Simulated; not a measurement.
# Ga: relaxing cell and atoms

Aim: for Ga, one run (relaxing cell and atoms).

Program: an electronic-structure code. Level of theory: DFT r2SCAN, scalar-relativistic, plane waves, PAW. These are calculated values, not measurements.

**What is known from experiment.**

The phase meant is orthorhombic α-Ga, space group $Cmce$, stable at ambient pressure up to melting near $30\,^\circ\mathrm{C}$. All values come from reference works and serve as general checks, not fine tests.

The density of the solid is given as $5.91\ \mathrm{g\,cm^{-3}}$ [9], and the specific gravity at $20\,^\circ\mathrm{C}$ as $5.91$ [10]. The compressibility, $20\times10^{-13}\ \mathrm{cm^2\,dyn^{-1}}$ [11], corresponds to a bulk modulus of $50$ GPa, somewhat below the usual value of about $57$ GPa.

The cohesive energy is $64.8\ \mathrm{kcal\,mol^{-1}}$ [6]. The atomization enthalpy at $298.15$ K, $273.6\ \mathrm{kJ\,mol^{-1}}$ [5], is higher by between $2$ and $3\ \mathrm{kJ\,mol^{-1}}$ and includes thermal terms. The enthalpy of fusion, $80.12\ \mathrm{kJ\,kg^{-1}}$ [8], tests a model of the liquid as much as one of the crystal.

The Debye temperature is $325$ K [3]. The electronic specific heat coefficient is $0.60$ [3] or, for the normal state, $0.596\ \mathrm{mJ\,mol^{-1}\,K^{-2}}$ [7], the same within rounding. The superconducting transition is put at $1.08$ K [2], $1.083$ K [3] and $1.091$ K [4]; other forms of gallium, such as β-Ga and amorphous films, have transitions several kelvin higher.

Nuclear quadrupole resonance at $4.2$ K gives a $^{69}\mathrm{Ga}$ frequency of $11.3122$ MHz [1], a coupling $e^2Qq$ of $22.5$ MHz [1] and an asymmetry parameter of $17.9\,\%$ [1]. For spin $3/2$ the frequency follows from the other two, so these are not three independent tests. A computed field gradient must first be converted with the nuclear quadrupole moment, and only its magnitude compared.

The Ga $3d$ binding energy from X-ray photoemission is $18.5$ eV [12], on an older energy calibration. It is an electron removal energy, which a Kohn–Sham eigenvalue does not strictly represent.

Relative to a static calculation, zero-point motion lowers the cohesive energy by roughly $3\ \mathrm{kJ\,mol^{-1}}$, thermal expansion lowers the room-temperature density by roughly $1\,\%$, and electron–phonon coupling raises the electronic specific heat above its band value.

Sources

[1] a printed reference work, on nuclear quadrupole resonance data for metal compounds
[2] a printed reference work, on disorder dependence of superconducting transition temperatures
[3] a printed reference work, on magnetic transitions and superconducting properties of elements
[4] a printed reference work, on superconducting critical temperatures of elements and compounds
[5] a printed reference work, on atomization energies and heats of formation in teaching
[6] a printed reference work, on crystal bonding, cohesive energies and elasticity of elements
[7] a printed reference work, on thermodynamics and critical parameters of elemental superconductors
[8] a printed reference work, on heat storage materials for electronics cooling
[9] a printed reference work, on physical properties of inorganic compounds, iron to mercury
[10] a printed reference work, on cast iron grades and physical properties of metals
[11] a printed reference work, on pseudopotential theory of cohesion in simple metals
[12] a printed reference work, on photoelectron spectroscopy chemical shifts of metals and oxides

The runs below aren't set against these values.

## (1) The system as given

The structure is orthorhombic, space group Cmce (No. 64). The conventional cell has a = 4.523 Å, b = 7.661 Å, c = 4.524 Å, α = 90.00°, β = 90.00°, γ = 90.00°. Around Ga (site symmetry m) lie 7 Ga at 2.48 to 2.79 Å.

As a file:

```xyz
4
Lattice="2.2615 -3.8305 0.0000 2.2615 3.8305 0.0000 0.0000 0.0000 4.5240" Properties=species:S:1:pos:R:3 pbc="T T T"
Ga    2.2615   -2.6438    0.3664
Ga    2.2615   -1.1867    2.6284
Ga    2.2615    2.6438    4.1576
Ga    2.2615    1.1867    1.8956
```

The structure rests on an entry of the Crystallography Open Database; cell or positions may have been set otherwise for this series.

## (2) Relaxing cell and atoms: Ga, no spin

The input, input.yaml:

```yaml
crystal:
  lattice:
    - [2.2615, -3.8305, 0.0]
    - [2.2615, 3.8305, 0.0]
    - [0.0, 0.0, 4.524]
  atoms:
    - { symbol: Ga, position: [0.8451, 0.1549, 0.081] }
    - { symbol: Ga, position: [0.6549, 0.3451, 0.581] }
    - { symbol: Ga, position: [0.1549, 0.8451, 0.919] }
    - { symbol: Ga, position: [0.3451, 0.6549, 0.419] }
scf:
  occupations: { method: methfessel_paxton, width: 0.1 }
output:
  forces: true
  stress: true
  eigenvalues: true
  write_density: true
  write_potential: true
  elf: true
  volumetric_format: npy
kpoints:
  mp_grid: { grid: [18, 18, 16] }
hamiltonian:
  xc: r2scan
relax:
  f_tol: 0.01
  adjacent_minimum: "off"
  cell: { stress_tol: 0.05 }
```

Launch:

```bash
$ dft run input.yaml --threads 2 --pin off --max-ram 6144MiB --backend cpu --events-out ev --progress --plain --runs-dir out
```

The log of the run:

```text
Warning: RAYON_NUM_THREADS=2 ignored (pool sized by the plan → 2); use --threads N
Engine: dft, x86_64-unknown-linux-gnu
Pseudopotentials: kind: paw
Pseudopotential: Ga, paw, valence charge 13, recommended cutoff 500 eV (meta_gga), Ga.paw
Functional definition: r2SCAN
  parameter k0 = 0.174
  parameter k1 = 0.065
  parameter a1 = 4.9479
  exchange = r2scan_x(k0 = k0, k1 = k1, a1 = a1)
  correlation = r2scan_c
Crystal: 4 atoms, lattice volume = 78.380 Å³
Basis set: ecut = 500 eV, 1997 PW (Γ), exchange–correlation on 144×144×144 points (64 copies of the dense FFT grid, shifted against one another)
Bands: 32, of which v1, the nominal top of the filled ones, is band 26 counted from 1 (25 counted from 0)
Symmetry: 8 space group operations
Space group: Cmce (ITA 64), of the structure as read, at distance tolerance 4.3e-5 Å
k-points: 819 of 5184
Non-local potential: Ga, projectors of the file, l = 0: 2, l = 1: 2, l = 2: 3, l = 3: 1
PAW form: soft (Blöchl's): semilocal exchange-correlation on the pseudo side does not see the compensation charge
PAW frozen core: Ga, regenerated for the run's functional (the file was generated under x = pbe(κ = 0.804, μ = 0.2195149727645171), c = pbe(β = 0.06672455060314922))
PAW one-centre angular grid: Ga, 590 points (default); XC on 160 Gauss nodes
Initial density: superposition of atomic densities (neutral atoms: chi_scale 0, normalization atom), corrected by the library's trained network
Initial wavefunctions: pseudopotential atomic-orbital guess
Functional: x = r2scan, c = r2scan; τ floored in thin density (d = 2e-4 eV/Å³)
SCF iter   1: F=—  HF=-15161.042065 eV  |F-HF|=—  |Δ(HF+E_count)|=         —  Δρ=1.12e-2  dr2=4.13e-2  dr2_τ=4.49e-3  ethr=1.77e-3  ⟨swp⟩=5.4  Hψ=104000  notcnv=0
preconditioner: auto → Kerker (q_TF=auto, 2.548 Å⁻¹)  [metal: Δε(μ)=0.012 eV  Ē_g=16.995 eV  σ=0.100 eV  W_gap=0.10  n_scr=20 (ndim 8)  ℏωp=30.2 eV  f_vac=0.005  D(μ)=0.72/eV (n_scr^D=0)]
SCF iter   2: F=—  HF=-15161.063022 eV  |F-HF|=—  |Δ(HF+E_count)|=   2.10e-2  S|Δr|=    0.00e0  Δρ=3.11e-3  dr2=4.66e-3  dr2_τ=1.18e-4  ethr=7.94e-5  ⟨swp⟩=2.0  Hψ=57848  notcnv=0  defer=1120
SCF iter   3: F=—  HF=-15161.062409 eV  |F-HF|=—  |Δ(HF+E_count)|=   6.13e-4  S|Δr|=    0.00e0  Δρ=2.62e-3  dr2=3.17e-3  dr2_τ=1.08e-5  ethr=8.96e-6  ⟨swp⟩=2.0  Hψ=41468  notcnv=0  defer=1120
SCF iter   4: F=—  HF=-15161.062049 eV  |F-HF|=—  |Δ(HF+E_count)|=   3.60e-4  S|Δr|=    0.00e0  Δρ=9.24e-4  dr2=5.14e-4  dr2_τ=1.87e-6  ethr=6.10e-6  ⟨swp⟩=2.1  Hψ=32251  notcnv=0  defer=1120
SCF iter   5: F=—  HF=-15161.062032 eV  |F-HF|=—  |Δ(HF+E_count)|=   1.68e-5  S|Δr|=    0.00e0  Δρ=2.53e-4  dr2=4.17e-5  dr2_τ=1.11e-7  ethr=9.88e-7  ⟨swp⟩=2.7  Hψ=41908  notcnv=0  defer=1120
SCF iter   6: F=—  HF=-15161.062033 eV  |F-HF|=—  |Δ(HF+E_count)|=   1.23e-6  S|Δr|=    0.00e0  Δρ=2.96e-5  dr2=9.89e-7  dr2_τ=9.11e-9  ethr=8.03e-8  ⟨swp⟩=2.1  Hψ=31780  notcnv=0  defer=1120
SCF iter   7: F=-15161.062033 eV  HF=-15161.062033 eV  |F-HF|=1.68e-8  |Δ(HF+E_count)|=   1.49e-7  S|Δr|=    0.00e0  Δρ=5.61e-6  dr2=4.67e-8  dr2_τ=1.76e-10  ethr=1.92e-10  ⟨swp⟩=10.1  Hψ=199091  notcnv=0
SCF 1 converged in 7 iterations: F = -15161.062033 eV  dr2 = 4.67e-8
relax step   1: F+E_penalty+E_count = -15161.06203315 eV  Δ(F+E_penalty+E_count) = +0.000e0 eV  max|allowed force component| = 1.398e-1 eV/Å  Δτ_max = 0.0000 Å  P = -1.255 GPa  Ω = 78.380 Å³  (7 SCF iters, dr2 threshold 1.00e-7 eV, accepted)
[... 15 lines left out ...]
relax step   2: F+E_penalty+E_count = -15161.07272022 eV  Δ(F+E_penalty+E_count) = -1.069e-2 eV  max|allowed force component| = 3.524e-2 eV/Å  Δτ_max = 0.0167 Å  P = -0.004 GPa  Ω = 76.838 Å³  energy of the carried Pulay correction = +6.286e-4 eV  (7 SCF iters, dr2 threshold 4.00e-7 eV, accepted)
[... 10 lines left out ...]
relax step   3: F+E_penalty+E_count = -15161.07384981 eV  Δ(F+E_penalty+E_count) = -1.130e-3 eV  max|allowed force component| = 1.455e-2 eV/Å  Δτ_max = 0.0042 Å  P = +0.055 GPa  Ω = 76.713 Å³  energy of the carried Pulay correction = +6.798e-4 eV  (5 SCF iters, dr2 threshold 4.00e-7 eV, accepted)
[... 10 lines left out ...]
relax step   4: F+E_penalty+E_count = -15161.07406744 eV  Δ(F+E_penalty+E_count) = -2.176e-4 eV  max|allowed force component| = 8.212e-3 eV/Å  Δτ_max = 0.0028 Å  P = +0.028 GPa  Ω = 76.731 Å³  energy of the carried Pulay correction = +6.727e-4 eV  (5 SCF iters, dr2 threshold 6.05e-8 eV, accepted)
[... 9 lines left out ...]
relax step   5: F+E_penalty+E_count = -15161.07412316 eV  Δ(F+E_penalty+E_count) = -5.571e-5 eV  max|allowed force component| = 2.393e-3 eV/Å  Δτ_max = 0.0033 Å  P = +0.001 GPa  Ω = 76.761 Å³  energy of the carried Pulay correction = +6.602e-4 eV  (5 SCF iters, dr2 threshold 1.54e-8 eV, accepted)
[... 11 lines left out ...]
relax step   6: F+E_penalty+E_count = -15161.07350530 eV  Δ(F+E_penalty+E_count) = +6.179e-4 eV  max|allowed force component| = 2.427e-3 eV/Å  Δτ_max = 0.0000 Å  P = -0.006 GPa  Ω = 76.761 Å³  stress off target by 2.61e-2 GPa  SCF on the basis re-selected at this cell (its energy is not comparable with the rows above)  (7 SCF iters)
basis re-selected at this cell: Δ(F+E_penalty+E_count) = +6.179e-4 eV, ΔP = -0.007 GPa vs the last step (what re-selecting the basis moved, of the pressure what is left beyond the Pulay correction that the steps carried, after the strain that the cell walked since its last selection, with what the two solves' SCF thresholds leave and, on support functions, any second-order correction that the steps lacked; it is no measure of the basis error at this ecutwfc). This SCF's stress stands 2.61e-2 GPa from its target on what of the cell is left free (relax.cell.stress_tol is 5.00e-2 GPa) and its largest allowed force component is 2.43e-3 eV/Å (relax.f_tol is 1.00e-2 eV/Å): within both
SCF converged after 7 iterations
Stability not checked: this state was not tested for a lower state beside it, because cold or Methfessel-Paxton smearing, or corrected tetrahedra, fill the levels in a way that the test cannot read (fill_not_monotonic; see scf.lower_state_search)
Free energy (F): -15161.073505 eV
Harris-Foulkes:  -15161.073505 eV  (|F-HF|=5.46e-12)
Internal energy: -15161.073674 eV  (E = F + TS)
E sigma→0 (E₀):  -15161.073548 eV
Entropy (-TS):   0.000169 eV (0.042 meV/atom)
Fermi energy:    9.181251 eV
Step filling:    the computed levels leave a gap of 0.0004 eV = 0.0 smearing widths at the electron count; against every level under it full and every level over it empty, smearing changes F+E_penalty+E_count by +0.037 meV and its σ→0 estimate by -5.74e-3 meV
--- Per-component energies (eV) ---
  E_band       = -196.547870
  E_kinetic    = 459.858294
  E_local      = -7550.515891  (includes V_loc(G=0)·N_el)
  E_nonlocal   = 1699.026978
  E_hartree    = 3551.961118
  E_xc         = -250.441267
  E_vxc        = -239.909970  (∫ρ·V_xc dr)
  E_paw        = -8005.198140  (= ΣΔE_a)
  E_vpaw       = -1682.001632  (= ΣTr[D̂ρ^β])
  E_aug_tail   = -0.000182  (compensation charges beyond the density's cutoff)
  E_vtau       = 13.072203  (kinetic-family band-sum trace: ∫τ·v_τ [+ j·A + Jᵃ·Aᵃ] dr)
  E_ewald      = -5063.152306
  E_core_change = -2.612279  (= ΣΔE_core)
  E_smearing   = 0.000169  (= −TS)
  E_closure    = -0.000000  (closes the sum)
  Σ components = -15161.073505   (vs F -15161.073505, Δ=0.00e0)
--- Forces (eV/Å), atoms counted from 1 ---
  atom   1  Ga    -0.00000000    -0.00242718    -0.00006578
  atom   2  Ga    -0.00000000     0.00242718    -0.00006578
  atom   3  Ga     0.00000000     0.00242718     0.00006578
  atom   4  Ga     0.00000000    -0.00242718     0.00006578
  max |Σ_I F_I| component: 4.16e-17 eV/Å
--- Stress (GPa, compression-positive) ---
       -0.003208       0.000000       0.000000
        0.000000       0.012471       0.000000
        0.000000       0.000000      -0.026055
  P = ⅓ Tr σ = -0.0056 GPa (-0.056 kbar)
--- Band table (eV; the first three rows and the last of 819) ---
  k-point 0: bands = ["-6.4965", "-6.4845", "-6.4445", "-6.4318", "-6.4155", "-6.3912", "-6.3187", "-6.2657", "-6.2374", "-6.2126", "-6.2053", "-6.2009", "-6.1830", "-6.1498", "-6.1164", "-6.0670", "-6.0043", "-6.0035", "-5.9659", "-5.8815", "-2.5246", "4.7340", "5.1442", "7.2963", "7.6592", "8.3585", "10.1723", "10.3635", "10.4468", "14.7630", "14.8826", "16.2950"]
[... 3 lines left out ...]
--- Relaxed structure (5 steps of the walk, 5 accepted, 1 SCFs on fresh bases) ---
  F+E_penalty+E_count = -15161.07350530 eV   max|allowed force component| = 2.427e-3 eV/Å   (the final SCF, on the basis selected at the relaxed cell)
  cell:  # Å, volume = 76.7611 Å³
    - [2.234194699167995, -3.796815439873175, -1.2763113959473605e-33]
    - [2.234194699167995, 3.796815439873175, -7.59162434564848e-34]
    - [-2.0359238578901683e-33, 3.053885786835253e-34, 4.524498303424872]
  atoms:
    - { symbol: Ga, position: [0.844163986461844, 0.15583601353815585, 0.08485633113700038] }
    - { symbol: Ga, position: [0.6558360135381558, 0.34416398646184404, 0.5848563311370003] }
    - { symbol: Ga, position: [0.15583601353815585, 0.844163986461844, 0.9151436688629995] }
    - { symbol: Ga, position: [0.34416398646184404, 0.6558360135381558, 0.41514366886299964] }
```

It took 6.6 min on 2 threads of AMD EPYC 9R14 (Zen 4), shared host; peak memory 2.1 GiB.

Relaxation path:

| step | E - E(step 1) (eV/cell) | largest force component (eV/Å) | pressure (GPa) | volume (Å³) |
| --- | --- | --- | --- | --- |
| 1 | 0.0000 | 0.1398 | -1.26 | 78.38 |
| 2 | -0.0107 | 0.0352 | 0.00 | 76.84 |
| 3 | -0.0118 | 0.0145 | 0.06 | 76.71 |
| 4 | -0.0120 | 0.0082 | 0.03 | 76.73 |
| 5 | -0.0121 | 0.0024 | 0.00 | 76.76 |
| 6 | -0.0115 | 0.0024 | -0.01 | 76.76 |

Step 1 is the start. Step 6 repeats the geometry before it on a plane-wave basis chosen anew for that cell, so its energy need not be comparable with the rows above.

Lengths and angles in the start's conventional setting:

|  | before | after | change |
| --- | --- | --- | --- |
| a (Å) | 4.523 | 4.468 | -1.2 % |
| b (Å) | 7.661 | 7.594 | -0.9 % |
| c (Å) | 4.524 | 4.524 | 0.0 % |
| volume (Å³/atom) | 19.59 | 19.19 | -2.1 % |
| shortest distance (Å) | 2.484 | 2.488 | +0.2 % |
| space group (0.01 Å) | Cmce | Cmce | same |

Forces and stress were held to the start's 8 operations: a distortion of lower symmetry was not tested.

The maps below are laid out on this run's own conventional cell (a, b, c = 4.468, 7.594, 4.524 Å).

Density in a lattice plane of the grid's cell (edges 7.59 and 4.52 Å, at 0.000 of the third edge), which holds Ga.

Values in e/Å³, 8 rows by 12 columns:
```
 0.29  0.28  0.40  0.30  0.23  0.11  0.05  0.04  0.14  0.84 30.66  3.02
 0.12  0.09  0.14  0.34  0.79  0.40  0.12  0.09  0.12  0.34  0.79  0.40
 0.05  0.04  0.12  0.87 31.22  2.97  0.29  0.28  0.39  0.30  0.20  0.11
 0.03  0.05  0.14  0.63  9.52  1.47  0.41  1.47  9.52  0.63  0.14  0.05
 0.05  0.11  0.20  0.30  0.39  0.28  0.29  2.97 31.22  0.87  0.12  0.04
 0.12  0.40  0.79  0.34  0.12  0.09  0.12  0.40  0.79  0.34  0.14  0.09
 0.29  3.02 30.66  0.84  0.14  0.04  0.05  0.11  0.23  0.30  0.40  0.28
 0.41  1.48  9.36  0.63  0.11  0.05  0.03  0.05  0.11  0.63  9.36  1.48
```
Columns run along the first of these edges and rows up along the second, over one cell in 12 and 8 even steps from the bottom left corner. Atoms in the plane (fractional): Ga at (0.16, 0.08), Ga at (0.34, 0.58), Ga at (0.84, 0.92), Ga at (0.66, 0.42).

ELF in the same plane.

Ten even steps from ' ' (0.02) to '@' (0.68):
```
@@%%==------==##**++--..      ..------  --  ..++
##%%**====**##**++====--::..  ..------..    ::==
++==----==++==--------==++==----==++==--------==
::..  ..------..    ::==##%%**====**##**++====--
      ..----::  --  ..==@@%%==------==##**++--..
    ..--++==--..    --**@@**--    ..--==++--..  
  ..--++**##==------==%%@@==..  --  ::----..    
::--====++**##**====**%%##==::    ..------..  ..
++==--------==++==----==++==--------==++==----==
##==::    ..------..  ..::--====++**##**====**%%
@@++..  --  ------..      ..--++**##==------==%%
@@**--    ..--====--..      ..--====--..    --**
```
Columns run along the first of these edges and rows up along the second, over one cell in 24 and 12 even steps from the bottom left corner. Atoms in the plane (fractional): Ga at (0.16, 0.08), Ga at (0.34, 0.58), Ga at (0.84, 0.92), Ga at (0.66, 0.42).

Both are smooth fields of the valence electrons: close to the nuclei they are not physical.

Outside the cores ELF peaks at 0.68 on the Ga–Ga line, 1.3 Å from Ga; 0.54 between the atoms, 1.4 Å from Ga.

## (3) Summary of results

```
step  volume (Å³/atom)  pressure (GPa)  energy (eV)  gap on the mesh (eV)     time
   2             19.19             0.0   -15161.074                  0.00  6.6 min
```

| quantity | value |
| --- | --- |
| relaxed cell, step 2 (conventional) | a = 4.468 Å, b = 7.594 Å, c = 4.524 Å, α = 90.00°, β = 90.00°, γ = 90.00° |

What this shows: The values hold for the settings typed; their convergence was not tested in this session.
